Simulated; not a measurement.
# CH4S: geometry optimisation from a Python script

Wanted for CH4S: a geometry optimisation. SMILES: CS.

Program: the Python package of the program. Level of theory: MP2/def2-SVP. These are calculated values, not measurements.

## (1) The system

Bond lengths: C1–S2 1.804 Å, C1–H3 1.093 Å, C1–H4 1.093 Å, C1–H5 1.093 Å, S2–H6 1.341 Å. Angles: C1–S2–H6 96.6°, S2–C1–H3 109.9°, S2–C1–H4 109.9°, S2–C1–H5 109.9°, H3–C1–H4 109.1°, H3–C1–H5 109.0°, H4–C1–H5 109.1°.

The script holds or builds the structure itself.

## (2) The code

The input, opt.py:

```python
# -*- coding: utf-8 -*-
"""Minimum-energy structure of CH4S."""

import itertools

import dft as az
from ase import Atoms
from ase.data import atomic_numbers, covalent_radii
import numpy as np
import pandas as pd


def main():
    atoms = Atoms(["C", "S", "H", "H", "H", "H"], positions=[
        [-0.4938, 0.009, 0.0089],
        [1.1303, 0.7867, -0.1017],
        [-0.587, -0.523, 0.9589],
        [-1.2749, 0.7707, -0.0523],
        [-0.6222, -0.7013, -0.8116],
        [1.8476, -0.342, -0.0022],
    ])
    ch4s = az.Crystal.molecule_from_ase(atoms)

    setup = (
        ch4s.calculation()
        .basis(gaussian="def2-SVP")
        .correlation("MP2")
    )
    symbols = [site.symbol for site in ch4s.cartesian_sites]
    start = np.array([site.position_ang for site in ch4s.cartesian_sites], dtype=float)
    report = setup.relax(force_tolerance=0.02).run(threads=1).report
    end = np.array(report["positions_ang"])

    print(f"E = {report['free_energy_ev']:.6f} eV = {report['free_energy_ev'] / 27.211386246:.7f} Ha")
    print("converged:", report["converged"], " doubts:", report["published_state_doubts"] or "none")

    # pairs closer than 1.2 times the sum of covalent radii, before or after
    radius = [covalent_radii[atomic_numbers[s]] for s in symbols]
    span = lambda where, i, j: np.linalg.norm(where[i] - where[j])
    bonded = [(i, j) for i, j in itertools.combinations(range(len(symbols)), 2) if min(span(start, i, j), span(end, i, j)) < 1.2 * (radius[i] + radius[j])]
    print("pair        before    after (A)")
    for i, j in bonded:
        print(f"{symbols[i]}{i}-{symbols[j]}{j}".ljust(10), f"{span(start, i, j):8.4f} {span(end, i, j):8.4f}")

    charges = report["charge_distribution"]
    table = pd.DataFrame({"atom": symbols, "mulliken": charges["mulliken_charges_e"], "lowdin": charges["lowdin_charges_e"]})
    print(table.round(3).to_string())
    print("dipole (e A):", np.round(charges["dipole_moment_e_ang"], 4) + 0.0)
    with open("ch4s_opt.xyz", "w") as handle:
        handle.write(f"{len(symbols)}\nrelaxed CH4S\n")
        handle.writelines(f"{s:2s} {x:11.6f} {y:11.6f} {z:11.6f}\n" for s, (x, y, z) in zip(symbols, end))


if __name__ == "__main__":
    main()
```

## (3) The calls as engine input

The engine receives this input:

```yaml
crystal:
  periodic: [false, false, false]
  atoms:
    - { symbol: C, position_ang: [-0.4938, 0.009, 0.0089] }
    - { symbol: S, position_ang: [1.1303, 0.7867, -0.1017] }
    - { symbol: H, position_ang: [-0.587, -0.523, 0.9589] }
    - { symbol: H, position_ang: [-1.2749, 0.7707, -0.0523] }
    - { symbol: H, position_ang: [-0.6222, -0.7013, -0.8116] }
    - { symbol: H, position_ang: [1.8476, -0.342, -0.0022] }
basis:
  gaussian:
    orbitals: def2-SVP
correlation:
  method: mp2
relax:
  f_tol: 0.02
```

## (4) Running it

Launch:

```bash
> python opt.py
```

Without the output at hand: what should come out? Wanted: total energy; dipole moment; moves of the relaxation; energy gained; last largest force component.

As calculated:

```
                    quantity           value
                total energy  -11914.5116 eV
               dipole moment          1.50 D
     moves of the relaxation               2
               energy gained        0.016 eV
last largest force component     0.0193 eV/Å
```

**Reading.** The relaxation took 2 moves; the largest shift is 0.037 Å, of atom 4 (H). A measured dipole moment of CH4S is 1.52 D (NIST CCCBDB Release 22 (SRD 101), experimental dipoles); the calculated 1.50 D misses it by -1.3 %. The end point is the stationary point reached from this start; no frequency run checks that it is a minimum, and the basis set is modest. The Löwdin charges here are taken after orthogonalising the functions within each atom; they differ from plain Löwdin charges, and their signs can be unphysical.

**Sources of the measured values.**

The best-established values are the rotational constants of the main isotopologue, CH₃³²SH, from a global fit to the torsional states vₜ = 0, 1 and 2: A = 3.4279249 ± 0.0000017, B = 0.4320294 ± 0.0000032 and C = 0.4132203 ± 0.0000021 cm⁻¹ [1]. The work includes millimetre and submillimetre spectra of the gas, taken at room temperature and 20–40 µbar [1]. The constants belong to the rho-axis system, so calculated principal-axis values of A and B must be transformed before comparison; C is unaffected by that rotation.

The same fit gives the threefold term of the methyl torsional barrier as V₃ = 441.69136 ± 0.00024 cm⁻¹, and an earlier fit printed beside it is lower by about 0.25 cm⁻¹ [1]. A compiled value is 443.029 ± 0.07 cm⁻¹ [2]. These differences exceed the fitting errors, perhaps because V₃ depends on the other terms in the torsional model.

Reference works give a first ionisation potential of 9.440 ± 0.005 eV [3], a proton affinity of 773.4 kJ/mol [6] and a total dipole moment of 1.52 D [7]. The standard enthalpy of formation of the gas is listed as −22.34 [4] and −22.3 kJ/mol [5], which agree within rounding. Relative to a static calculation, zero-point motion lowers the proton affinity by roughly 20 kJ/mol and normally leaves B and C slightly below their equilibrium values.

The compiled bond lengths are old microwave results: C–S 1.8170 ± 0.0002 Å and S–H 1.3298 ± 0.004 Å [9]. The narrow C–S uncertainty does not cover the difference between effective and equilibrium structures. The C–H length of 1.1045 ± 0.002 Å [9] is doubtful, being longer than is usual for a methyl C–H bond. Also doubtful for the free molecule is the methyl proton shift of 2.00 ppm [8], since such shifts are commonly tabulated for solutions.

Sources

[1] "Rotational spectroscopy of methyl mercaptan CH$_3$$^{32}$SH at millimeter and submillimeter wavelengths" (2019, arXiv:1908.07790)
[2] a printed reference work, on internal rotation barriers of small gas-phase molecules
[3] a printed reference work, on ionization potentials of molecular species
[4] a printed reference work, on thermodynamic data of sulfur compounds
[5] a printed reference work, on standard thermodynamic properties of carbon compounds
[6] a printed reference work, on gas-phase proton affinities of small molecules
[7] a printed reference work, on selected electric dipole moments of small molecules
[8] a printed reference work, on organic acidities, proton shifts and infrared bands
[9] a printed reference work, on bond lengths and angles of small carbon compounds

From NIST CCCBDB Release 22 (SRD 101), experimental dipoles, for the gas of CH4S: dipole moment 1.52 D.

Run times: of two timed runs behind this (inputs of 6 atoms), the shorter took 1.1 s of wall time and the longer 1.5 s, on one thread of AMD EPYC 9B45 (Zen 5). The hosts were shared with other jobs. The program was a development build.
